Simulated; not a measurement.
# C3H9N: geometry optimisation, by script

A script is to give a geometry optimisation; the system is C3H9N.

Program: an electronic-structure code, driven from Python. Level of theory: r2SCAN/cc-pVDZ. These are calculated values, not measurements.

## Step 1: The structure

Bond lengths: C1–N2 1.462 Å, N2–C3 1.462 Å, N2–C4 1.462 Å, C1–H5 1.096 Å, C1–H6 1.096 Å, C1–H7 1.096 Å, C3–H8 1.096 Å, C3–H9 1.096 Å, C3–H10 1.096 Å, C4–H11 1.096 Å, C4–H12 1.096 Å, C4–H13 1.096 Å. Angles (14 of 21 angles, heavy atoms first): C1–N2–C3 110.5°, C1–N2–C4 110.4°, C3–N2–C4 110.5°, N2–C1–H5 112.3°, N2–C1–H6 110.5°, N2–C1–H7 110.6°, N2–C3–H8 112.3°, N2–C3–H9 110.5°, N2–C3–H10 110.5°, N2–C4–H11 112.3°, N2–C4–H12 110.5°, N2–C4–H13 110.5°, H5–C1–H6 108.3°, H5–C1–H7 108.3°.

Input file c3h9n.xyz:

```xyz
13

C    -0.36030    1.30630    0.29890
N    -0.14500   -0.13060    0.46510
C     1.27270   -0.45580    0.31340
C    -0.94780   -0.88240   -0.49880
H    -0.06400    1.65810   -0.69600
H     0.20850    1.86950    1.04730
H    -1.41570    1.55750    0.45320
H     1.65410   -0.19590   -0.68080
H     1.44160   -1.52580    0.47850
H     1.87130    0.07510    1.06200
H    -0.68210   -0.64470   -1.53530
H    -0.81940   -1.96020   -0.34850
H    -2.01390   -0.67120   -0.35910
```

## Step 2: The code

opt_c3h9n.py

```python
# -*- coding: utf-8 -*-
from dataclasses import dataclass
import itertools
import warnings

import dft as az
from ase.data import atomic_numbers, covalent_radii
import numpy as np
import pandas as pd


@dataclass
class Settings:
    basis: str = "cc-pVDZ"
    xc: str = "r2SCAN"


cfg = Settings()

warnings.simplefilter("ignore", az.DeckWarning)

molecule = az.Crystal.molecule_from_extxyz("c3h9n.xyz")

model = (
    molecule.calculation()
    .basis(gaussian=cfg.basis)
    .functional(cfg.xc)
)
symbols = [site.symbol for site in molecule.cartesian_sites]
start = np.array([site.position_ang for site in molecule.cartesian_sites], dtype=float)
rep = model.relax(force_tolerance=0.005).run().report
end = np.array(rep["positions_ang"])

print(f"E = {rep['free_energy_ev']:.6f} eV = {rep['free_energy_ev'] / 27.211386246:.7f} Ha")
print("converged:", rep["converged"], " doubts:", rep["published_state_doubts"] or "none")

radius = [covalent_radii[atomic_numbers[s]] for s in symbols]
span = lambda where, i, j: np.linalg.norm(where[i] - where[j])
bonded = [(i, j) for i, j in itertools.combinations(range(len(symbols)), 2) if min(span(start, i, j), span(end, i, j)) < 1.2 * (radius[i] + radius[j])]
print("pair        before    after (A)")
for i, j in bonded:
    print(f"{symbols[i]}{i}-{symbols[j]}{j}".ljust(10), f"{span(start, i, j):8.4f} {span(end, i, j):8.4f}")

charges = rep["charge_distribution"]
table = pd.DataFrame({"atom": symbols, "mulliken": charges["mulliken_charges_e"], "lowdin": charges["lowdin_charges_e"]})
print(table.round(3).to_string())
print("dipole (e A):", np.round(charges["dipole_moment_e_ang"], 4) + 0.0)
with open("c3h9n_opt.xyz", "w") as handle:
    handle.write(f"{len(symbols)}\nrelaxed C3H9N\n")
    handle.writelines(f"{s:2s} {x:11.6f} {y:11.6f} {z:11.6f}\n" for s, (x, y, z) in zip(symbols, end))
```

## Step 3: The input behind the calls

The package turns the script's settings into the engine's input:

```yaml
crystal:
  periodic: [false, false, false]
  atoms:
    - { symbol: C, position_ang: [-0.3603, 1.3063, 0.2989] }
    - { symbol: "N", position_ang: [-0.145, -0.1306, 0.4651] }
    - { symbol: C, position_ang: [1.2727, -0.4558, 0.3134] }
    - { symbol: C, position_ang: [-0.9478, -0.8824, -0.4988] }
    - { symbol: H, position_ang: [-0.064, 1.6581, -0.696] }
    - { symbol: H, position_ang: [0.2085, 1.8695, 1.0473] }
    - { symbol: H, position_ang: [-1.4157, 1.5575, 0.4532] }
    - { symbol: H, position_ang: [1.6541, -0.1959, -0.6808] }
    - { symbol: H, position_ang: [1.4416, -1.5258, 0.4785] }
    - { symbol: H, position_ang: [1.8713, 0.0751, 1.062] }
    - { symbol: H, position_ang: [-0.6821, -0.6447, -1.5353] }
    - { symbol: H, position_ang: [-0.8194, -1.9602, -0.3485] }
    - { symbol: H, position_ang: [-2.0139, -0.6712, -0.3591] }
basis:
  gaussian:
    orbitals: cc-pVDZ
hamiltonian:
  xc: r2scan
relax:
  f_tol: 0.005
```

## Step 4: Launch

Started as:

```sh
$ python opt_c3h9n.py
```

Q: Predict the main results. Wanted: total energy; dipole moment; moves of the relaxation; energy gained; last largest force component.

The runs gave:

```
                    quantity          value
                total energy  -4744.6961 eV
               dipole moment         0.40 D
     moves of the relaxation              5
               energy gained       0.037 eV
last largest force component    0.0009 eV/Å
```

What this shows: The relaxation took 5 moves; the largest shift is 0.025 Å. A measured dipole moment of C3H9N is 0.612 D (quoted in “A Combined Experimental/Quantum-Chemical Study of Tetrel, Pnictogen, and Chalcogen Bonds of Linear Triatomic Molecules”, 2021, pmc:8623034); the calculated 0.40 D misses it by -34.5 %. Notes:
- The end point is the stationary point reached from this start; no frequency run checks that it is a minimum, and the basis set is modest.
- The Löwdin charges here are taken after orthogonalising the functions within each atom; they differ from plain Löwdin charges, and their signs can be unphysical.

**Sources of the measured values.**

Trimethylamine, N(CH₃)₃: measured properties of the free molecule

In trimethylamine three methyl groups are joined to nitrogen by single bonds in a pyramid, with a lone pair at the apex. All the values below are compiled ones from reference works. For the skeleton, a C–N length of 1.47 Å and a C–N–C angle of 109° are given [6]; both are old, rounded values, and later work gives a slightly shorter bond and an angle of about 111°, so they are no test of a computed geometry.

The pyramid leaves a small total dipole moment, 0.612 D [2]. The first electron is removed from the lone pair, with an adiabatic ionization energy of 7.82 eV and a vertical one of 8.53 eV [1]. The difference of 0.71 eV reflects the flattening of the pyramid in the cation, so a calculation at the fixed neutral geometry belongs beside the vertical value only.

The methyl protons give an NMR shift of 2.1 ppm [5], suited to a coarse comparison.

For the gas at 298.15 K, the formation enthalpy from the elements is −5.81 kcal/mol and the standard entropy 68.6 cal/(mol K) [3]. Combustion of the gas to CO₂, N₂ and liquid water has an enthalpy of −2443.1 kJ/mol [4]. With the usual formation enthalpies of CO₂ and water, this leads to a formation enthalpy less negative than the listed one, which is an older value, by about 0.6 kJ/mol.

Sources

[1] a printed reference work, on ionization energies and electron affinities of organic molecules
[2] a printed reference work, on electric dipole moments of carbon-containing molecules
[3] a printed reference work, on physical properties and handling of methylamines
[4] a printed reference work, on combustion and vaporisation enthalpies of simple compounds
[5] a printed reference work, on proton NMR shifts, units and azeotrope tables
[6] a printed reference work, on structures of covalent nitrogen compounds and metal amides

From “A Combined Experimental/Quantum-Chemical Study of Tetrel, Pnictogen, and Chalcogen Bonds of Linear Triatomic Molecules”, 2021, pmc:8623034, for the gas of C3H9N: dipole moment 0.612 D.

Of two timed runs behind this (inputs of 13 atoms), the shorter needed 43 s of wall time and the longer 44 s, on one thread of Arm Neoverse V1. The hosts were shared, and the program was a development build.
